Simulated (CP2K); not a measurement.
**U-r2SCAN/cc-pVTZ run of CN (SMILES [C]#N)**

Aim: the vertical ionisation energy of CN at U-r2SCAN/cc-pVTZ, from 2 runs. 

The results are computed with CP2K 2026.2.

4 further runs of the same task are left out: 2 that didn't finish, 2 set aside as unsound or not needed.

**What is known from experiment.**

**Q: What is the bond length?**
A: Reference works give 1.1718 Å for the gas-phase molecule in its ²Σ ground state [1, 2]. This is the equilibrium separation, derived from molecular spectroscopy [1].

**Q: Where does the C–N stretch lie?**
A: The compiled harmonic wavenumber of gaseous ¹²C¹⁴N is 2068.705 cm⁻¹ [1], the value to set beside a harmonic calculation. Anharmonicity lowers the observed fundamental by roughly 26 cm⁻¹. A gas-phase fundamental of 2046.16 cm⁻¹, quoted from earlier work [4], lies only 22.5 cm⁻¹ below the harmonic value and so appears about 4 cm⁻¹ too high. In solid argon, infrared spectra place the band at 2044.4 cm⁻¹ [3, 4], and that of ¹³CN at 2002.2 cm⁻¹ [4]. These are fundamentals of the trapped radical, which the matrix may shift slightly from the gas.

**Q: What is known of electronic excitation, ionisation and electron attachment?**
A: Laser-induced fluorescence in acetonitrile or methane/nitrogen plasmas excites the B ²Σ⁺ ← X ²Σ⁺ transition at 387 nm [7]; this is a pump wavelength, not a measured absorption maximum. The compiled first ionisation energy is 14 eV [11], a rounded value. For the electron affinity, reference works give 3.82 eV [5] and 3.862 eV [6]; the second agrees with the accepted value, while the first is older and slightly low.

**Q: How strong is the bond, and what is the enthalpy of formation?**
A: The compiled dissociation energy D₀ is 755.6 kJ/mol [10], roughly 10 kJ/mol above the value now accepted. Compiled enthalpies of formation of the gas are 423 ± 4 kJ/mol [8] and, at 0 K, 456 ± 12 kJ/mol [9]. Both are old values, lying on either side of the roughly 440 kJ/mol now accepted, and the difference between them is far too large to come from temperature. None of these three energies is suited to a fine test.

Sources

[1] a printed reference work, on spectroscopic constants of diatomic molecules
[2] a printed reference work, on bond properties of heteronuclear diatomic molecules
[3] "Cyanides, Isocyanides, and Hydrides of Zn, Cd and Hg from Metal Atom and HCN Reactions: Matrix Infrared Spectra and Electronic Structure Calculations" (2021, doi:10.1002/cphc.202100011)
[4] "(Noble Gas) n ‐NC+ Molecular Ions in Noble Gas Matrices: Matrix Infrared Spectra and Electronic Structure Calculations" (2021, doi:10.1002/chem.202103142)
[5] a printed reference work, on molecular dipole moments, polarizabilities and electron affinities
[6] a printed reference work, on electron affinities and ionization of atoms and molecules
[7] a printed reference work, on laser-induced fluorescence detection of plasma species
[8] a printed reference work, on thermochemical and electrochemical data tables
[9] a printed reference work, on standard thermodynamic properties of substances
[10] a printed reference work, on spatial-energy parameters and molecular dissociation energies
[11] a printed reference work, on molecular orbital description of homonuclear diatomic molecules

This is context; the session makes no direct comparison.

## Step 1: The system as given

The species is CN (2 atoms), meant as a doublet with charge 0. As SMILES, `[C]#N`. The coordinates come from a PBE0-D4/def2-TZVP relaxation.

Bond lengths: C1–N2 1.160 Å.

## Step 2: A single-point energy at U-r2SCAN/cc-pVTZ

The input, molecule.xyz:

```xyz
2

C      0.495600    -0.160400     0.255200
N     -0.495600     0.160400    -0.255200
```

The input, gas.inp:

```
&FORCE_EVAL
  METHOD Quickstep
  &DFT
    BASIS_SET_FILE_NAME ./cc_pvtz.basis
    POTENTIAL_FILE_NAME POTENTIAL
    CHARGE 0
    MULTIPLICITY 2
    LSD T
    &QS
      METHOD GAPW
      EPS_DEFAULT 1.0E-10
    &END
    &MGRID
      CUTOFF 280
      REL_CUTOFF 50
      NGRIDS 4
    &END
    &POISSON
      PERIODIC NONE
      POISSON_SOLVER MULTIPOLE
    &END
    &SCF
      SCF_GUESS ATOMIC
      EPS_SCF 1.0E-06
      MAX_SCF 30
      &OT ON
        MINIMIZER DIIS
        PRECONDITIONER FULL_ALL
      &END
      &OUTER_SCF
        EPS_SCF 1.0E-06
        MAX_SCF 8
      &END
    &END
    &XC
      &XC_FUNCTIONAL
        &MGGA_X_R2SCAN
        &END
        &MGGA_C_R2SCAN
        &END
      &END
    &END
    &PRINT
      &MOMENTS
        PERIODIC F
        REFERENCE COM
        MAX_MOMENT 1
      &END
      &MO_CUBES
        NLUMO 1
        NHOMO -1
        WRITE_CUBE F
      &END
      &LOWDIN ON
      &END
      &HIRSHFELD OFF
      &END
      &MO_MOLDEN ON
        NDIGITS 8
        NLUMO 1
      &END
    &END
  &END
  # atoms, cell and kinds
  &SUBSYS
    &CELL
      ABC [angstrom] 8 7.3 7.5
      PERIODIC NONE
    &END
    &TOPOLOGY
      COORD_FILE_NAME molecule.xyz
      COORD_FILE_FORMAT XYZ
      &CENTER_COORDINATES
      &END
    &END
    &KIND C
      BASIS_SET cc-pVTZ
      POTENTIAL ALL
      LEBEDEV_GRID 194
      RADIAL_GRID 100
    &END
    &KIND N
      BASIS_SET cc-pVTZ
      POTENTIAL ALL
      LEBEDEV_GRID 194
      RADIAL_GRID 100
    &END
  &END
&END

&GLOBAL
  PROJECT_NAME gas
  RUN_TYPE ENERGY
  PRINT_LEVEL MEDIUM
&END
```

Run with:

```console
$ OMP_NUM_THREADS=1 cp2k.psmp gas.inp > gas.out
```

Output:

```text
CP2K| version string:                                       CP2K version 2026.2
[...]
 GLOBAL| Method name                                                        CP2K
[...]
 GLOBAL| Run type                                                         ENERGY
[...]
 DFT| Spin unrestricted (spin-polarized) Kohn-Sham calculation               UKS
 DFT| Multiplicity                                                             2
[...]
 DFT| Charge                                                                   0
[...]
 FUNCTIONAL| MGGA_X_R2SCAN:
[...]
 FUNCTIONAL| MGGA_C_R2SCAN:
[...]
 QS| Method:                                                                GAPW
[...]
 QS| Density cutoff [a.u.]:                                                140.0
[...]
 QS| Relative density cutoff [a.u.]:                                        25.0
[...]
                             - Atoms:                                          2
[...]
                             - Spherical basis functions:                     60
[...]
 Number of electrons:                                                          7
[...]
     1 OT DIIS     0.15E+00    2.2     0.25383221       -84.3345071082 -8.43E+01
[...]
    14 OT DIIS     0.15E+00    3.3     0.00000089       -92.6947652364 -4.59E-10
  *** SCF run converged in    14 steps ***
[...]
  Overlap energy of the core charge distribution:               0.00002507387126
  Self energy of the core charge distribution:                -76.91232336223581
  Core Hamiltonian energy:                                    -15.05771447297122
  Hartree energy:                                              18.96695342661722
  Exchange-correlation energy:                                 -4.24054540695480
[...]
                     Mulliken Population Analysis
 #  Atom  Element  Kind  Atomic population (alpha,beta) Net charge  Spin moment
       1     C        1         3.443139     2.530735     0.026127     0.912404
       2     N        2         3.556861     3.469265    -0.026127     0.087596
 # Total charge and spin        7.000000     6.000000     0.000000     1.000000
[...]
  Dipole moment [Debye]
    X=  0.1194944E+01 Y= -0.3890601E+00 Z=  0.6177817E+00  Total=      1.4003258
[...]
 WARNING : did not converge in ot_eigensolver
 number of iterations          299  exceeded maximum
 current gradient / target gradient   1.7081257270022521E-005  /    1.0000000000000001E-005
[...]
 HOMO - LUMO gap [eV] :    2.644172
 ENERGY| Total FORCE_EVAL ( QS ) energy [hartree]            -92.694765236419187
[...]
```

It took 1.9 min on 1 thread of Intel Xeon at 2.70GHz, shared host; peak memory 0.48 GiB.

## Step 3: The singlet cation, same level

The input, gas.inp:

```
&FORCE_EVAL
  METHOD QS
  &DFT
    BASIS_SET_FILE_NAME ./cc_pvtz.basis
    POTENTIAL_FILE_NAME POTENTIAL
    CHARGE 1
    &QS
      METHOD GAPW
      EPS_DEFAULT 1.0E-10
    &END QS
    ! real-space grids
    &MGRID
      CUTOFF 280
      REL_CUTOFF 50
      NGRIDS 4
    &END MGRID
    &POISSON
      PERIODIC NONE
      POISSON_SOLVER MULTIPOLE
    &END POISSON
    &SCF
      SCF_GUESS ATOMIC
      EPS_SCF 1.0E-06
      MAX_SCF 30
      &OT
        MINIMIZER DIIS
        PRECONDITIONER FULL_ALL
      &END OT
      &OUTER_SCF
        EPS_SCF 1.0E-06
        MAX_SCF 8
      &END OUTER_SCF
    &END SCF
    ! functional
    &XC
      &XC_FUNCTIONAL
        &MGGA_X_R2SCAN
        &END MGGA_X_R2SCAN
        &MGGA_C_R2SCAN
        &END MGGA_C_R2SCAN
      &END XC_FUNCTIONAL
    &END XC
    &PRINT
      &MOMENTS
        PERIODIC F
        REFERENCE COM
        MAX_MOMENT 1
      &END MOMENTS
      &MO_CUBES
        NLUMO 1
        NHOMO -1
        WRITE_CUBE F
      &END MO_CUBES
      &LOWDIN ON
      &END LOWDIN
      &HIRSHFELD OFF
      &END HIRSHFELD
      &MO_MOLDEN ON
        NDIGITS 8
        NLUMO 1
      &END MO_MOLDEN
    &END PRINT
  &END DFT
  ! structure
  &SUBSYS
    &CELL
      ABC 8 7.3 7.5
      PERIODIC NONE
    &END CELL
    &COORD
      SCALED T
      C    0.56195000   0.47802740   0.53402667
      N    0.43805000   0.52197260   0.46597333
    &END COORD
    &KIND C
      BASIS_SET cc-pVTZ
      POTENTIAL ALL
      LEBEDEV_GRID 194
      RADIAL_GRID 100
    &END KIND
    &KIND N
      BASIS_SET cc-pVTZ
      POTENTIAL ALL
      LEBEDEV_GRID 194
      RADIAL_GRID 100
    &END KIND
  &END SUBSYS
&END FORCE_EVAL
&GLOBAL
  PROJECT gas
  RUN_TYPE ENERGY
  PRINT_LEVEL MEDIUM
&END GLOBAL
```

Run with:

```console
$ OMP_NUM_THREADS=1 cp2k.psmp -i gas.inp > gas.out 2>&1
```

Output:

```text
CP2K| version string:                                       CP2K version 2026.2
[...]
 GLOBAL| Method name                                                        CP2K
[...]
 GLOBAL| Run type                                                         ENERGY
[...]
 DFT| Spin restricted Kohn-Sham (RKS) calculation                            RKS
 DFT| Multiplicity                                                             1
[...]
 DFT| Charge                                                                   1
[...]
 FUNCTIONAL| MGGA_X_R2SCAN:
[...]
 FUNCTIONAL| MGGA_C_R2SCAN:
[...]
 QS| Method:                                                                GAPW
[...]
 QS| Density cutoff [a.u.]:                                                140.0
[...]
 QS| Relative density cutoff [a.u.]:                                        25.0
[...]
                             - Atoms:                                          2
[...]
                             - Spherical basis functions:                     60
[...]
 Number of electrons:                                                         12
[...]
     1 OT DIIS     0.15E+00    1.0     0.59707699       -81.6199195273 -8.16E+01
[...]
     9 OT DIIS     0.15E+00    1.1     0.00000046       -92.1389606274 -2.15E-10
  *** SCF run converged in     9 steps ***
[...]
  Overlap energy of the core charge distribution:               0.00002507386527
  Self energy of the core charge distribution:                -76.91232336223581
  Core Hamiltonian energy:                                    -15.61744759545066
  Hartree energy:                                              19.72257199651052
  Exchange-correlation energy:                                 -3.83569542349387
[...]
                     Mulliken Population Analysis
 #  Atom  Element  Kind  Atomic population                           Net charge
       1     C        1          5.398903                              0.601097
       2     N        2          6.601097                              0.398903
 # Total charge                             12.000000                  1.000000
[...]
  Dipole moment [Debye]
    X=  0.1659128E+01 Y= -0.5385268E+00 Z=  0.8561492E+00  Total=      1.9431178
[...]
 HOMO - LUMO gap [eV] :    0.572769
 ENERGY| Total FORCE_EVAL ( QS ) energy [hartree]            -92.138960627369372
[...]
```

Run time: 45 s. Hardware: 1 thread of Intel Xeon at 2.70GHz, shared host; peak memory 0.4 GiB.

## Step 4: Outcome

Level: U-r2SCAN/cc-pVTZ.

| quantity | value |
| --- | --- |
| doublet CN: total energy | -92.69477 Eh |
| doublet CN: dipole moment | 1.40 D |
| doublet CN: HOMO energy (highest over α and β) | -9.64 eV |
| doublet CN: LUMO energy (lowest over α and β) | -7.00 eV |
| doublet CN: ⟨S²⟩ | 0.764 |
| singlet cation: total energy | -92.13896 Eh |
| singlet cation: HOMO energy | -20.25 eV |
| singlet cation: LUMO energy | -19.68 eV |
| singlet cation: HOMO–LUMO gap | 0.57 eV |
| vertical ionisation energy (to the singlet cation) | 15.124 eV |

In words: Removing an electron at fixed nuclei costs 15.12 eV (1459 kJ/mol). Only the singlet of the ionised species was computed; a triplet could lie lower.
